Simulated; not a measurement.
**CH₃F (singlet): PBE, r2SCAN, PBE0, B3LYP, BHLYP, wB97M-V over vertical spin and charge gaps and displaced geometries, cc-pVDZ**

How well do these functionals follow the top wave-function level for CH₃F (singlet) over vertical spin and charge gaps and displaced geometries?

Computed with an electronic-structure code, Gaussian basis. Level: cc-pVDZ, all electrons in the functionals.

Plan: PBE, r2SCAN, PBE0, B3LYP, BHLYP, wB97M-V, at charge 0, singlet; charge 0, triplet; charge 1, doublet; displaced geometry v1; displaced geometry v2 (not every functional at every point).

15 further runs of the same task are left out: 3 for a known fault of the program, 4 that didn't finish, 8 set aside as unsound or not needed.

**The experiment to reproduce.**

The species is fluoromethane, a symmetric top of C₃ᵥ symmetry, and most of the values are compiled ones from reference works. The compiled geometry has a C–F bond of 1.383 Å, a C–H bond of 1.100 Å and an H–C–H angle of 110.6° [6]; a rounded C–F length of 139 pm is also tabulated [10]. Hard X-ray diffraction on the fluid near and above its critical point gave a C–F distance of 1.416 ± 0.008 Å, independent of density [9]. This distance, called an equilibrium one in the source, comes from a Debye-equation fit with a separate displacement parameter [9]. It exceeds the compiled 1.383 Å by 0.033 Å, about four times its stated uncertainty, and is unusually long for this molecule, so it is a poor reference for the free-molecule geometry. The rotational constant B, perpendicular to the symmetry axis, is 25536.12 MHz [8]. An older microwave value of 0.851204 cm⁻¹ [7] is about 0.07% lower on conversion; the former is preferred because it matches the well-established ground-state constant.

The C–F stretch ν₃ of the isolated monomer lies at 1048.6 cm⁻¹ in the infrared [13]. An older compiled value puts the CH₃ deformation ν₂ at 1468 cm⁻¹ [14], but this figure is closer to the degenerate deformation ν₅, which lies slightly above ν₂, so the assignment is doubtful. The electric dipole moment is given as 6.19 × 10⁻³⁰ C m [1], 1.85 D [2] and 1.858 D [3], which agree to within 0.01 D. The mean static polarisability, from the dielectric constant, is 3.30 × 10⁻⁴⁰ C² m² J⁻¹ [1].

Photoelectron spectroscopy gives an adiabatic ionisation energy of 12.54 eV and a vertical one of 13.05 eV for the 2e orbital [4]; another compilation has 12.47 eV for the first ionisation energy [5]. The vertical value is the one to set beside a calculation at the fixed geometry of the neutral molecule. Core-level binding energies from X-ray photoelectron spectroscopy are 293.6 ± 0.2 eV for C 1s and 692.4 ± 0.2 eV for F 1s [11]. The proton affinity is 598.9 kJ/mol [12], and the C–F bond strength, for dissociation into CH₃ and F, is 460 kJ/mol [10]. Relative to a static calculation, anharmonicity lowers the C–F stretch by roughly 20–30 cm⁻¹, zero-point energy lowers the bond strength by roughly 25 kJ/mol, and the dielectric polarisability includes a positive vibrational part beyond the electronic one.

The compiled ¹H NMR shifts of the methyl protons are 4.26 ppm [18], 4.3 ppm [17] and 4.5 ppm [16], and the geminal ²J(H–H) coupling is −9.6 Hz [15]; these are suited only to coarse comparison.

Sources

[1] a printed reference work, on molecular polarisabilities and hyperpolarisabilities of small molecules
[2] a printed reference work, on gas-phase electric dipole moments of small molecules
[3] a printed reference work, on permittivity and dipole moments of gases
[4] a printed reference work, on ionization energies of small gas-phase molecules
[5] a printed reference work, on gas-phase proton affinities and ionisation energies
[6] a printed reference work, on calculated and experimental geometries of small molecules
[7] a printed reference work, on microwave rotational spectroscopy of symmetric top molecules
[8] a printed reference work, on rotational energy levels of symmetric rotor molecules
[9] "The structure of fluid trifluoromethane and methylfluoride" (2000, arXiv:cond-mat/0006157)
[10] a printed reference work, on naming, properties and preparation of alkyl halides
[11] a printed reference work, on core-level binding energies of small gas molecules
[12] a printed reference work, on gas-phase proton affinities of small molecules
[13] a printed reference work, on infrared predissociation spectroscopy of size-selected molecular clusters
[14] a printed reference work, on photoelectron spectra of fluoromethanes and halogenated ethane
[15] a printed reference work, on geminal proton coupling constants in NMR spectroscopy
[16] a printed reference work, on proton NMR chemical shifts of organic groups
[17] a printed reference work, on proton NMR shifts, units and azeotrope tables
[18] a printed reference work, on proton NMR chemical shifts and substituent effects

The values used for the comparison:

From a printed reference work, data compilation, for the gas of CH3F: ionisation energy 13.05 eV (vertical).

The results are compared with them further down.

## (1) The geometry

The geometry is a PBE0/def2-TZVP stationary point (not a proven minimum).

5 atoms, charge 0, spin multiplicity 1.

Atoms are counted from 1 here; the program's logs count them from 0.

Bond lengths: C1–F2 1.376 Å, C1–H3 1.092 Å, C1–H4 1.092 Å, C1–H5 1.092 Å. Angles: F2–C1–H3 109.1°, F2–C1–H4 109.1°, F2–C1–H5 109.1°, H3–C1–H4 109.9°, H3–C1–H5 109.9°, H4–C1–H5 109.9°.

No dispersion term is added; wB97M-V holds VV10 nonlocal correlation. B3LYP takes the VWN-RPA correlation.

The geometry shown and the zero of energy belong to the point charge 0, singlet. The yardstick, RCCSDT(Q), and other wave-function levels (R restricted, U unrestricted, valence and pair active spaces) come from earlier runs.

## (2) PBE, charge 0, singlet

in.yaml

```yaml
crystal:
  periodic: [false, false, false]
  atoms:
    - {symbol: C, position_ang: [-0.736572, -0.007618, 0.003592]}
    - {symbol: F, position_ang: [0.639728, 0.006617, -0.003120]}
    - {symbol: H, position_ang: [-1.104340, 1.020951, 0.007133]}
    - {symbol: H, position_ang: [-1.083963, -0.528956, 0.898437]}
    - {symbol: H, position_ang: [-1.092714, -0.525930, -0.889569]}
basis:
  gaussian: {orbitals: cc-pVDZ}
hamiltonian: {xc: {name: PBE}}
output: {orbitals: {seedname: orbitals}}
```

On the command line:

```console
dft run in.yaml --threads 1 --pin off --events-out ev --progress --plain --max-ram 2393MiB
```

The program printed:

```text
Functional definition: PBE
  name "PBE"
  cite "Perdew, Burke & Ernzerhof, Phys. Rev. Lett. 77, 3865 (1996) doi:10.1103/PhysRevLett.77.3865"
  parent pbe
  parameter kappa = 0.804
  parameter beta = 0.06672455060314922
  exchange = pbe_x(kappa = kappa, mu = beta*pi^2/3)
  correlation = pbe_c(beta = beta)
490 factors; their error is unknown
mean field evaluation 1: about -3795.5409 eV, gradient 3.4e1 eV
mean field evaluation 2: about -3794.0401 eV, gradient 4.1e1 eV
mean field evaluation 4: about -3798.2444 eV, gradient 1.6e0 eV
mean field evaluation 8: about -3798.2282 eV, gradient 1.2e-2 eV
mean field -3798.22821046 eV, -139.5823122030 hartree, gradient 2.0e-5 eV, S^2 0.000000; 0 other end points of the search recorded, 0 dependent functions left out
reference -3798.22822890 eV, -139.5823128805 hartree; 9, 9 occupied and 34, 34 virtual orbitals, 490 factors
Total energy: -3798.22822890 eV, -139.5823128805 hartree
```

Wall time 0.39 s (1 thread of Arm Neoverse V2, shared host).

## (3) PBE, charge 0, triplet

in.yaml: that of step 2 with these lines changed.

```diff
@@ -10,2 +10,3 @@
   gaussian: {orbitals: cc-pVDZ}
+magnetization: {spin_polarized: true, initial_magnetization: 2}
 hamiltonian: {xc: {name: PBE}}
```

The command is unchanged.

The program printed, shortened:

```text
Functional definition: PBE
  name "PBE"
  cite "Perdew, Burke & Ernzerhof, Phys. Rev. Lett. 77, 3865 (1996) doi:10.1103/PhysRevLett.77.3865"
  parent pbe
[...]
490 factors; their error is unknown
[...]
mean field -3788.99138960 eV, -139.2428652971 hartree, gradient 2.0e-6 eV, S^2 2.001619; 9 other end points of the search recorded, 0 dependent functions left out
reference -3788.99141815 eV, -139.2428663463 hartree; 10, 8 occupied and 33, 35 virtual orbitals, 490 factors
Total energy: -3788.99141815 eV, -139.2428663463 hartree
```

Wall time 5.5 s (1 thread of Arm Neoverse V2, shared host).

From the report: ⟨S²⟩ of the determinant 2.002 (pure triplet: 2.00).

From charge 0, singlet: +9.237 eV.

## (4) PBE, charge 1, doublet

in.yaml: that of step 3 with these lines changed.

```diff
@@ -10,3 +10,4 @@
   gaussian: {orbitals: cc-pVDZ}
-magnetization: {spin_polarized: true, initial_magnetization: 2}
+total_charge: 1
+magnetization: {spin_polarized: true, initial_magnetization: 1}
 hamiltonian: {xc: {name: PBE}}
```

Launched as before.

The program printed, shortened:

```text
Functional definition: PBE
  name "PBE"
  cite "Perdew, Burke & Ernzerhof, Phys. Rev. Lett. 77, 3865 (1996) doi:10.1103/PhysRevLett.77.3865"
  parent pbe
[...]
490 factors; their error is unknown
[...]
mean field -3785.87037634 eV, -139.1281701752 hartree, gradient 1.4e-6 eV, S^2 0.751589; 6 other end points of the search recorded, 0 dependent functions left out
reference -3785.87039336 eV, -139.1281708010 hartree; 9, 8 occupied and 34, 35 virtual orbitals, 490 factors
Total energy: -3785.87039336 eV, -139.1281708010 hartree
```

It took 3.5 s on 1 thread of Arm Neoverse V2, shared host.

From the report: ⟨S²⟩ of the determinant 0.752 (pure doublet: 0.75).

From charge 0, singlet: +12.358 eV.

## (5) PBE, displaced geometry v1

in.yaml

```yaml
crystal:
  periodic: [false, false, false]
  atoms:
    - {symbol: C, position_ang: [-0.732951, 0.000799, 0.014355]}
    - {symbol: F, position_ang: [0.642516, -0.001108, -0.003510]}
    - {symbol: H, position_ang: [-1.053588, 1.072536, -0.035870]}
    - {symbol: H, position_ang: [-1.135988, -0.540186, 0.885236]}
    - {symbol: H, position_ang: [-1.187124, -0.520980, -0.954259]}
basis:
  gaussian: {orbitals: cc-pVDZ}
hamiltonian: {xc: {name: PBE}}
output: {orbitals: {seedname: orbitals}}
```

Launched as before.

The program printed, shortened:

```text
Functional definition: PBE
  name "PBE"
  cite "Perdew, Burke & Ernzerhof, Phys. Rev. Lett. 77, 3865 (1996) doi:10.1103/PhysRevLett.77.3865"
  parent pbe
[...]
490 factors; their error is unknown
[...]
mean field -3798.14412370 eV, -139.5792220713 hartree, gradient 3.2e-5 eV, S^2 0.000000; 0 other end points of the search recorded, 0 dependent functions left out
reference -3798.14414199 eV, -139.5792227435 hartree; 9, 9 occupied and 34, 34 virtual orbitals, 490 factors
Total energy: -3798.14414199 eV, -139.5792227435 hartree
```

Wall time 0.36 s (1 thread of Arm Neoverse V2, shared host).

From charge 0, singlet: +0.084 eV.

## (6) PBE, displaced geometry v2

in.yaml

```yaml
crystal:
  periodic: [false, false, false]
  atoms:
    - {symbol: C, position_ang: [-0.638562, -0.006316, -0.001215]}
    - {symbol: F, position_ang: [0.572863, 0.016293, 0.003667]}
    - {symbol: H, position_ang: [-1.094584, 0.998203, 0.005740]}
    - {symbol: H, position_ang: [-0.991099, -0.606973, 0.915258]}
    - {symbol: H, position_ang: [-1.102908, -0.623080, -0.975632]}
basis:
  gaussian: {orbitals: cc-pVDZ}
hamiltonian: {xc: {name: PBE}}
output: {orbitals: {seedname: orbitals}}
```

The command is unchanged.

The program printed, shortened:

```text
Functional definition: PBE
  name "PBE"
  cite "Perdew, Burke & Ernzerhof, Phys. Rev. Lett. 77, 3865 (1996) doi:10.1103/PhysRevLett.77.3865"
  parent pbe
[...]
490 factors; their error is unknown
[...]
mean field -3797.31996154 eV, -139.5489346707 hartree, gradient 8.5e-5 eV, S^2 0.000000; 0 other end points of the search recorded, 0 dependent functions left out
reference -3797.31997938 eV, -139.5489353264 hartree; 9, 9 occupied and 34, 34 virtual orbitals, 490 factors
Total energy: -3797.31997938 eV, -139.5489353264 hartree
```

Wall time 0.36 s (1 thread of Arm Neoverse V2, shared host).

From charge 0, singlet: +0.908 eV.

## (7) r2SCAN, charge 0, singlet

in.yaml

```yaml
crystal:
  periodic: [false, false, false]
  atoms:
    - {symbol: C, position_ang: [-0.736572, -0.007618, 0.003592]}
    - {symbol: F, position_ang: [0.639728, 0.006617, -0.003120]}
    - {symbol: H, position_ang: [-1.104340, 1.020951, 0.007133]}
    - {symbol: H, position_ang: [-1.083963, -0.528956, 0.898437]}
    - {symbol: H, position_ang: [-1.092714, -0.525930, -0.889569]}
basis:
  gaussian: {orbitals: cc-pVDZ}
hamiltonian: {xc: {name: r2SCAN}}
output: {forces: true}
```

The command is unchanged.

The program printed, shortened:

```text
Functional definition: r2SCAN
  name "r2SCAN"
  cite "Furness, Kaplan, Ning, Perdew & Sun, J. Phys. Chem. Lett. 11, 8208 (2020) doi:10.1021/acs.jpclett.0c02405"
  cite "Furness, Kaplan, Ning, Perdew & Sun, J. Phys. Chem. Lett. 11, 9248 (2020) doi:10.1021/acs.jpclett.0c03077"
  parent r2scan
[...]
490 factors; their error is unknown
[...]
Atom 1 at     0.639728     0.006617    -0.003120 Å, force     0.407654     0.004255    -0.001988 eV/Å
Atom 2 at    -1.104340     1.020951     0.007133 Å, force    -0.187207     0.314474     0.001448 eV/Å
Atom 3 at    -1.083963    -0.528956     0.898437 Å, force    -0.181032    -0.160582     0.274652 eV/Å
Atom 4 at    -1.092714    -0.525930    -0.889569 Å, force    -0.183714    -0.159654    -0.273409 eV/Å
Dipole moment:    -0.353827    -0.003658     0.001726 e Å
```

It took 1.1 s on 1 thread of Arm Neoverse V2, shared host.

## (8) r2SCAN, charge 0, triplet

in.yaml: that of step 7 with these lines changed.

```diff
@@ -10,3 +10,3 @@
   gaussian: {orbitals: cc-pVDZ}
+magnetization: {spin_polarized: true, initial_magnetization: 2}
 hamiltonian: {xc: {name: r2SCAN}}
-output: {forces: true}
```

Launched as before.

The program printed, shortened:

```text
Functional definition: r2SCAN
  name "r2SCAN"
  cite "Furness, Kaplan, Ning, Perdew & Sun, J. Phys. Chem. Lett. 11, 8208 (2020) doi:10.1021/acs.jpclett.0c02405"
  cite "Furness, Kaplan, Ning, Perdew & Sun, J. Phys. Chem. Lett. 11, 9248 (2020) doi:10.1021/acs.jpclett.0c03077"
  parent r2scan
[...]
490 factors; their error is unknown
[...]
mean field -3790.99798695 eV, -139.3166063899 hartree, gradient 7.3e-6 eV, S^2 2.004135; 11 other end points of the search recorded, 0 dependent functions left out
reference -3790.99799576 eV, -139.3166067134 hartree; 10, 8 occupied and 33, 35 virtual orbitals, 490 factors
Total energy: -3790.99799576 eV, -139.3166067134 hartree
```

It took 13 s on 1 thread of Arm Neoverse V2, shared host.

From the report: ⟨S²⟩ of the determinant 2.004 (pure triplet: 2.00).

From charge 0, singlet: +9.621 eV.

## (9) r2SCAN, charge 1, doublet

in.yaml: that of step 8 with these lines changed.

```diff
@@ -10,3 +10,5 @@
   gaussian: {orbitals: cc-pVDZ}
-magnetization: {spin_polarized: true, initial_magnetization: 2}
+total_charge: 1
+magnetization: {spin_polarized: true, initial_magnetization: 1}
 hamiltonian: {xc: {name: r2SCAN}}
+output: {forces: true}
```

Same command.

The program printed:

```text
Functional definition: r2SCAN
  name "r2SCAN"
  cite "Furness, Kaplan, Ning, Perdew & Sun, J. Phys. Chem. Lett. 11, 8208 (2020) doi:10.1021/acs.jpclett.0c02405"
  cite "Furness, Kaplan, Ning, Perdew & Sun, J. Phys. Chem. Lett. 11, 9248 (2020) doi:10.1021/acs.jpclett.0c03077"
  parent r2scan
  parameter k0 = 0.174
  parameter k1 = 0.065
  parameter a1 = 4.9479
  exchange = r2scan_x(k0 = k0, k1 = k1, a1 = a1)
  correlation = r2scan_c
490 factors; their error is unknown
mean field evaluation 1: about -3781.3737 eV, gradient 4.3e1 eV
mean field evaluation 2: about -3766.7307 eV, gradient 7.7e1 eV
mean field evaluation 4: about -3787.7915 eV, gradient 8.4e0 eV
mean field evaluation 8: about -3788.0298 eV, gradient 9.6e-2 eV
mean field evaluation 16: about -3788.0298 eV, gradient 8.0e-5 eV
mean field evaluation 32: about -3788.0212 eV, gradient 7.7e-2 eV
mean field evaluation 64: about -3788.0337 eV, gradient 4.5e-2 eV
mean field -3788.02984367 eV, -139.2075291359 hartree, gradient 1.4e-7 eV, S^2 0.753676; 5 other end points of the search recorded, 0 dependent functions left out
the calculation of the forces begins
reference -3788.02984898 eV, -139.2075293310 hartree; 9, 8 occupied and 34, 35 virtual orbitals, 490 factors
WARN: the results are in doubt because the forces break the atoms' symmetry
Total energy: -3788.02984898 eV, -139.2075293310 hartree
Atom 0 at    -0.736572    -0.007618     0.003592 Å, force     2.376156     1.784496    -3.047110 eV/Å
Atom 1 at     0.639728     0.006617    -0.003120 Å, force    -1.569953    -0.190602     0.308487 eV/Å
Atom 2 at    -1.104340     1.020951     0.007133 Å, force    -0.072264     0.887882     1.136700 eV/Å
Atom 3 at    -1.083963    -0.528956     0.898437 Å, force    -0.678952    -1.053269     1.807972 eV/Å
Atom 4 at    -1.092714    -0.525930    -0.889569 Å, force    -0.054987    -1.428508    -0.206048 eV/Å
Dipole moment:    -0.629757    -0.046085     0.071329 e Å
In doubt: the forces break the atoms' symmetry
```

Wall time 9.5 s (1 thread of Arm Neoverse V2, shared host).

From the report: ⟨S²⟩ of the determinant 0.754 (pure doublet: 0.75). The program marks this result as in doubt; its last lines say why.

From charge 0, singlet: +12.589 eV.

## (10) r2SCAN, displaced geometry v1

in.yaml

```yaml
crystal:
  periodic: [false, false, false]
  atoms:
    - {symbol: C, position_ang: [-0.732951, 0.000799, 0.014355]}
    - {symbol: F, position_ang: [0.642516, -0.001108, -0.003510]}
    - {symbol: H, position_ang: [-1.053588, 1.072536, -0.035870]}
    - {symbol: H, position_ang: [-1.135988, -0.540186, 0.885236]}
    - {symbol: H, position_ang: [-1.187124, -0.520980, -0.954259]}
basis:
  gaussian: {orbitals: cc-pVDZ}
hamiltonian: {xc: {name: r2SCAN}}
```

The command is unchanged.

The program printed, shortened:

```text
Functional definition: r2SCAN
  name "r2SCAN"
  cite "Furness, Kaplan, Ning, Perdew & Sun, J. Phys. Chem. Lett. 11, 8208 (2020) doi:10.1021/acs.jpclett.0c02405"
  cite "Furness, Kaplan, Ning, Perdew & Sun, J. Phys. Chem. Lett. 11, 9248 (2020) doi:10.1021/acs.jpclett.0c03077"
  parent r2scan
[...]
490 factors; their error is unknown
[...]
mean field -3800.48977168 eV, -139.6654230449 hartree, gradient 3.9e-5 eV, S^2 0.000000; 0 other end points of the search recorded, 0 dependent functions left out
reference -3800.48977753 eV, -139.6654232596 hartree; 9, 9 occupied and 34, 34 virtual orbitals, 490 factors
Total energy: -3800.48977753 eV, -139.6654232596 hartree
```

Run time: 0.96 s. Hardware: 1 thread of Arm Neoverse V2, shared host.

From charge 0, singlet: +0.129 eV.

## (11) r2SCAN, displaced geometry v2

in.yaml

```yaml
crystal:
  periodic: [false, false, false]
  atoms:
    - {symbol: C, position_ang: [-0.638562, -0.006316, -0.001215]}
    - {symbol: F, position_ang: [0.572863, 0.016293, 0.003667]}
    - {symbol: H, position_ang: [-1.094584, 0.998203, 0.005740]}
    - {symbol: H, position_ang: [-0.991099, -0.606973, 0.915258]}
    - {symbol: H, position_ang: [-1.102908, -0.623080, -0.975632]}
basis:
  gaussian: {orbitals: cc-pVDZ}
hamiltonian: {xc: {name: r2SCAN}}
output: {forces: true}
```

Same command.

The program printed, shortened:

```text
Functional definition: r2SCAN
  name "r2SCAN"
  cite "Furness, Kaplan, Ning, Perdew & Sun, J. Phys. Chem. Lett. 11, 8208 (2020) doi:10.1021/acs.jpclett.0c02405"
  cite "Furness, Kaplan, Ning, Perdew & Sun, J. Phys. Chem. Lett. 11, 9248 (2020) doi:10.1021/acs.jpclett.0c03077"
  parent r2scan
[...]
490 factors; their error is unknown
[...]
Atom 1 at     0.572863     0.016293     0.003667 Å, force     9.634385     0.451611    -0.397000 eV/Å
Atom 2 at    -1.094584     0.998203     0.005740 Å, force    -0.250804     0.128533    -0.003495 eV/Å
Atom 3 at    -0.991099    -0.606973     0.915258 Å, force    -0.286399     0.713190    -0.853157 eV/Å
Atom 4 at    -1.102908    -0.623080    -0.975632 Å, force     0.912354     1.425329     1.997709 eV/Å
Dipole moment:    -0.156148     0.025610     0.020674 e Å
```

It took 1.1 s on 1 thread of Arm Neoverse V2, shared host.

From charge 0, singlet: +0.939 eV.

## (12) PBE0, charge 0, singlet

in.yaml

```yaml
crystal:
  periodic: [false, false, false]
  atoms:
    - {symbol: C, position_ang: [-0.736572, -0.007618, 0.003592]}
    - {symbol: F, position_ang: [0.639728, 0.006617, -0.003120]}
    - {symbol: H, position_ang: [-1.104340, 1.020951, 0.007133]}
    - {symbol: H, position_ang: [-1.083963, -0.528956, 0.898437]}
    - {symbol: H, position_ang: [-1.092714, -0.525930, -0.889569]}
basis:
  gaussian: {orbitals: cc-pVDZ}
hamiltonian: {xc: {name: PBE0}}
output: {forces: true, orbitals: {seedname: orbitals}}
```

Same command.

The program printed, shortened:

```text
Functional definition: PBE0
  name "PBE0"
  cite "Adamo & Barone, J. Chem. Phys. 110, 6158 (1999) doi:10.1063/1.478522"
  cite "Perdew, Burke & Ernzerhof, Phys. Rev. Lett. 77, 3865 (1996) doi:10.1103/PhysRevLett.77.3865"
  parent pbe
[...]
386 factors; integrals over basis functions are off by at most 1.2e-3 eV
[...]
Atom 1 at     0.639728     0.006617    -0.003120 Å, force     0.066868     0.000692    -0.000326 eV/Å
Atom 2 at    -1.104340     1.020951     0.007133 Å, force    -0.174110     0.286987     0.001338 eV/Å
Atom 3 at    -1.083963    -0.528956     0.898437 Å, force    -0.168411    -0.146570     0.250659 eV/Å
Atom 4 at    -1.092714    -0.525930    -0.889569 Å, force    -0.170859    -0.145724    -0.249493 eV/Å
Dipole moment:    -0.360943    -0.003734     0.001760 e Å
```

Run time: 0.54 s. Hardware: 1 thread of Arm Neoverse V2, shared host.

## (13) PBE0, charge 0, triplet

in.yaml: that of step 12 with these lines changed.

```diff
@@ -10,3 +10,4 @@
   gaussian: {orbitals: cc-pVDZ}
+magnetization: {spin_polarized: true, initial_magnetization: 2}
 hamiltonian: {xc: {name: PBE0}}
-output: {forces: true, orbitals: {seedname: orbitals}}
+output: {orbitals: {seedname: orbitals}}
```

Launched as before.

The program printed, shortened:

```text
Functional definition: PBE0
  name "PBE0"
  cite "Adamo & Barone, J. Chem. Phys. 110, 6158 (1999) doi:10.1063/1.478522"
  cite "Perdew, Burke & Ernzerhof, Phys. Rev. Lett. 77, 3865 (1996) doi:10.1103/PhysRevLett.77.3865"
  parent pbe
[...]
386 factors; integrals over basis functions are off by at most 1.2e-3 eV
[...]
mean field -3788.81031243 eV, -139.2362108340 hartree, gradient 4.2e-6 eV, S^2 2.003689; 11 other end points of the search recorded, 0 dependent functions left out
reference -3788.81033423 eV, -139.2362116350 hartree; 10, 8 occupied and 33, 35 virtual orbitals, 386 factors
Total energy: -3788.81033423 eV, -139.2362116350 hartree
```

It took 7.5 s on 1 thread of Arm Neoverse V2, shared host.

From the report: ⟨S²⟩ of the determinant 2.004 (pure triplet: 2.00).

From charge 0, singlet: +9.745 eV.

(Continued in part 2 of 3.)
